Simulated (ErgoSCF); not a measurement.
# CN (SMILES [C]#N): UPBE0/6-311+G(d)

Aim: the energy change on altering one bond length of CN at UPBE0/6-311+G*, from 2 runs. 

The results are computed with ErgoSCF 3.8.

5 further runs of the same task are left out: 5 set aside as unsound or not needed.

**What is known from experiment.**

**Q: What is the bond length?**
A: Reference works give 1.1718 Å for the gas-phase molecule in its ²Σ ground state [1, 2]. This is the equilibrium separation, derived from molecular spectroscopy [1].

**Q: Where does the C–N stretch lie?**
A: The compiled harmonic wavenumber of gaseous ¹²C¹⁴N is 2068.705 cm⁻¹ [1], the value to set beside a harmonic calculation. Anharmonicity lowers the observed fundamental by roughly 26 cm⁻¹. A gas-phase fundamental of 2046.16 cm⁻¹, quoted from earlier work [4], lies only 22.5 cm⁻¹ below the harmonic value and so appears about 4 cm⁻¹ too high. In solid argon, infrared spectra place the band at 2044.4 cm⁻¹ [3, 4], and that of ¹³CN at 2002.2 cm⁻¹ [4]. These are fundamentals of the trapped radical, which the matrix may shift slightly from the gas.

**Q: What is known of electronic excitation, ionisation and electron attachment?**
A: Laser-induced fluorescence in acetonitrile or methane/nitrogen plasmas excites the B ²Σ⁺ ← X ²Σ⁺ transition at 387 nm [7]; this is a pump wavelength, not a measured absorption maximum. The compiled first ionisation energy is 14 eV [11], a rounded value. For the electron affinity, reference works give 3.82 eV [5] and 3.862 eV [6]; the second agrees with the accepted value, while the first is older and slightly low.

**Q: How strong is the bond, and what is the enthalpy of formation?**
A: The compiled dissociation energy D₀ is 755.6 kJ/mol [10], roughly 10 kJ/mol above the value now accepted. Compiled enthalpies of formation of the gas are 423 ± 4 kJ/mol [8] and, at 0 K, 456 ± 12 kJ/mol [9]. Both are old values, lying on either side of the roughly 440 kJ/mol now accepted, and the difference between them is far too large to come from temperature. None of these three energies is suited to a fine test.

Sources

[1] a printed reference work, on spectroscopic constants of diatomic molecules
[2] a printed reference work, on bond properties of heteronuclear diatomic molecules
[3] "Cyanides, Isocyanides, and Hydrides of Zn, Cd and Hg from Metal Atom and HCN Reactions: Matrix Infrared Spectra and Electronic Structure Calculations" (2021, doi:10.1002/cphc.202100011)
[4] "(Noble Gas) n ‐NC+ Molecular Ions in Noble Gas Matrices: Matrix Infrared Spectra and Electronic Structure Calculations" (2021, doi:10.1002/chem.202103142)
[5] a printed reference work, on molecular dipole moments, polarizabilities and electron affinities
[6] a printed reference work, on electron affinities and ionization of atoms and molecules
[7] a printed reference work, on laser-induced fluorescence detection of plasma species
[8] a printed reference work, on thermochemical and electrochemical data tables
[9] a printed reference work, on standard thermodynamic properties of substances
[10] a printed reference work, on spatial-energy parameters and molecular dissociation energies
[11] a printed reference work, on molecular orbital description of homonuclear diatomic molecules

This is context; the session makes no direct comparison.

### 1 Starting point

The species is CN (2 atoms), meant as a doublet with charge 0. SMILES: `[C]#N`. The coordinates come from a PBE0-D4/def2-TZVP relaxation.

Bond lengths: C1–N2 1.160 Å.

### 2 A single-point energy at UPBE0/6-311+G(d)

The input, job.ego:

```
set_nthreads("env")
molecule_inline Angstrom
C        0.495600      -0.160400       0.255200
N       -0.495600       0.160400      -0.255200
EOF
scf.max_number_of_iterations = 100
XC.type = "GC2"
scf.use_diagonalization = 1
basis = "6-311+Gs"
spin_polarization = 1
tmpdir = "."
scf.output_mulliken_pop = 1
run "PBE0"
```

Launch:

```
$ ergo job.ego
```

Log:

```text
[...]
INDF Weighted mixed functional:
[...]
INSC Energy   1 =        -41.93312792810
[...]
INDE E_LUMO =         -0.23611317118
[...]
INSC Energy  23 =        -92.62327298159  ( diff     -0.000000000001279 )
[...]
RESC CONVERGED after  23 iterations.
RESC FINAL ENERGY:        -92.62327298159
RESC FINAL <S2> =          0.76350429281
[...]
INSC SCF: dipole_moment_x [atomic units] =       0.51808217
INSC SCF: dipole_moment_y [atomic units] =      -0.16767666
INSC SCF: dipole_moment_z [atomic units] =       0.26677709
[...]
```

Run time: 8.4 s. Hardware: 1 thread of Arm Neoverse V1, shared host; peak memory 0.26 GiB.

### 3 The distorted shape

The input, input.ego:

```
# CN, PBE0
set_nthreads(1)
spin_polarization = 1
basis = "6-311+Gs"
scf.output_mulliken_pop = 1
XC.type = "GC2"
tmpdir = "."
scf.max_number_of_iterations = 100
scf.use_diagonalization = 1
molecule_inline Angstrom
C        0.508102      -0.182847       0.287102
N       -0.505631       0.166348      -0.264646
EOF
run "PBE0"
```

Launch:

```
$ ergo < input.ego
```

Log:

```text
[...]
INDF Weighted mixed functional:
[...]
INSC Energy   1 =        -41.91888247647
[...]
INDE E_LUMO =         -0.23864293806
[...]
INSC Energy  23 =        -92.61987239238  ( diff     -0.000000000002828 )
[...]
RESC CONVERGED after  23 iterations.
RESC FINAL ENERGY:        -92.61987239238
RESC FINAL <S2> =          0.76473716792
[...]
INSC SCF: dipole_moment_x [atomic units] =       0.48268297
INSC SCF: dipole_moment_y [atomic units] =      -0.16626709
INSC SCF: dipole_moment_z [atomic units] =       0.26271230
[...]
```

Wall time 8.4 s (1 thread of Arm Neoverse V1, shared host); peak memory 0.26 GiB.

### 4 Outcome

At UPBE0/6-311+G*:

```
                                                         quantity         value
                                        first shape: total energy  -92.62327 Eh
                                       first shape: dipole moment        1.54 D
                                                first shape: ⟨S²⟩         0.764
                                    distorted shape: total energy  -92.61987 Eh
                                   distorted shape: dipole moment        1.46 D
                                            distorted shape: ⟨S²⟩         0.765
energy change with the C1–N2 bond stretched from 1.160 to 1.206 Å      0.093 eV
```

What this shows: With the C1–N2 bond stretched from 1.160 to 1.206 Å the energy rises by 0.09 eV (8.9 kJ/mol). The first shape isn't relaxed at this level, so the change isn't measured from a minimum.
